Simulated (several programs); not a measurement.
# Many methods on one cell: PbTe (Fm-3m)

Measured values to be reproduced:
- volume: 33.73 Å³ an atom (from the lattice constants; cubic lattice parameter; 300 K; a printed reference work on lattice parameters and strain in semiconductor alloys)

A 2-atom cell of PbTe started from a crystallographic database, relaxed with r2SCAN in the unnamed code, was computed with several methods. It is cubic, Fm-3m (No. 225); a = 6.536 Å in the conventional setting, 34.90 Å³ an atom. Te has 6 Pb at 3.27 Å; Pb has 6 Te at 3.27 Å. The values are computed, spin-unpolarised.

```cif
data_structure
_symmetry_space_group_name_H-M 'Fm-3m'
_symmetry_Int_Tables_number 225
_cell_length_a 6.5357
_cell_length_b 6.5357
_cell_length_c 6.5357
_cell_angle_alpha 90.000
_cell_angle_beta 90.000
_cell_angle_gamma 90.000
_cell_volume 279.18
loop_
_atom_site_label
_atom_site_type_symbol
_atom_site_symmetry_multiplicity
_atom_site_Wyckoff_symbol
_atom_site_fract_x
_atom_site_fract_y
_atom_site_fract_z
_atom_site_occupancy
Te1 Te 4 b 0.50000 0.00000 0.00000 1
Pb1 Pb 4 a 0.00000 0.00000 0.00000 1
```

Gaps and times are for a single point on this cell; volume and bulk modulus come from each method's own relaxation or energy curve at fixed shape. Times are rough, from shared hosts (Arm Neoverse N1; Arm Neoverse V2; Intel Xeon 6975P-C), and each method has its own mesh and cell size. A star marks a curve whose lowest point is an end point. PM6 (MOPAC), PM7 (MOPAC), GFN1-xTB (tblite), GFN2-xTB (tblite) treat a cluster of cells at its zone centre, which samples few k points: where these miss a band edge, the gap comes out too large for that reason alone. Gaps from k meshes are read at a limited set of points (mesh, symmetry points, PBE's band edges), so each method's own least gap may be somewhat smaller. xTB and the PM methods were fitted mostly to molecules, and can miss a solid's gap by electronvolts. Minimal bases can be far off for gaps. Times of the plane-wave ladder aren't listed, since it ran on unlike processors and cards. GLLB-SC's gap includes the derivative discontinuity. G0W0 is at finite bands, cutoff and mesh. d marks a direct gap, i an indirect one (no mark: not told apart), a dash a value that wasn't computed or didn't pass its checks.

```tsv
method	kind	gap (eV)	own volume (Å³/atom)	bulk modulus (GPa)	atoms computed	processor time
PBEsol	semilocal	–	33.44	–	2	–
light PBE (260 eV and a coarse mesh)	light plane-wave	0.81 d	–	–	2	1.6 s
LDA	semilocal	0.71 d	32.49	–	2	–
GFN1-xTB (tblite)	tight binding	0.47	31.12*	95*	cluster	–
PM6 (MOPAC)	semi-empirical	3.17	–	–	cluster	–
PM7 (MOPAC)	semi-empirical	6.14	–	–	cluster	–
PBE/single zeta (GPAW)	small basis	0.79 d	–	–	2	–
PBE	semilocal	0.80 d	35.48	39	2	–
GFN2-xTB (tblite)	tight binding	1.08	–	–	cluster	–
PBE/SZV (CP2K)	small basis	0.94 d	36.49	43	2	–
PBE+SOC	semilocal	0.02 d	–	–	2	–
r2SCAN	semilocal	1.09 d	34.90	42	2	–
PBE/DZVP (CP2K)	small basis	0.78 d	35.42	39	2	–
GLLB-SC (GPAW)	model potential	1.52	–	–	2	–
G0W0@r2SCAN (180 eV screening cutoff)	many-body	1.22	–	–	2	–
G0W0@PBE (260 eV screening cutoff)	many-body	1.13	–	–	2	–
G0W0@LDA (140 eV screening cutoff)	many-body	1.01	–	–	2	–
G0W0@HSE06 (180 eV screening cutoff)	many-body	1.26	–	–	2	–
G0W0@PBE0 (180 eV screening cutoff)	many-body	1.36	–	–	2	–
PBE0	hybrid	1.75 d	–	–	2	–
HSE06	hybrid	1.20 d	34.62	–	2	–
Hartree-Fock	exact exchange	5.41 d	–	–	2	–
r2SCANh	hybrid	1.43 d	–	–	2	–
DDH-PBE0	hybrid	0.93 d	–	–	2	–
HSE06+SOC	hybrid	0.27 d	–	–	2	–
```

Against HSE06 (1.20 eV) and with closed or daggered gaps left aside, the nearest gap at the points sampled is that of G0W0@r2SCAN (180 eV screening cutoff) (+0.02 eV) and the farthest that of PM7 (MOPAC) (+4.94 eV). HSE06 is only a yardstick of convenience, and nearness to it can be luck.

Volumes against r2SCAN's: PBEsol -4.2 %, LDA -6.9 %, PBE +1.7 %, PBE/SZV (CP2K) +4.6 %, PBE/DZVP (CP2K) +1.5 %, HSE06 -0.8 %.

Comparison with experiment:
- Volume, measured 33.73 Å³ an atom: PBEsol -0.9 %, LDA -3.7 %, PBE +5.2 %, PBE/SZV (CP2K) +8.2 %, r2SCAN +3.5 %, PBE/DZVP (CP2K) +5.0 %, HSE06 +2.7 %.
The calculations are for a static lattice; samples hold vibrations, temperature and, in optical gaps, excitons. A measured value is shown where most reports agree with it, and only for the quantities listed.

Only the rows marked +SOC include spin-orbit coupling.
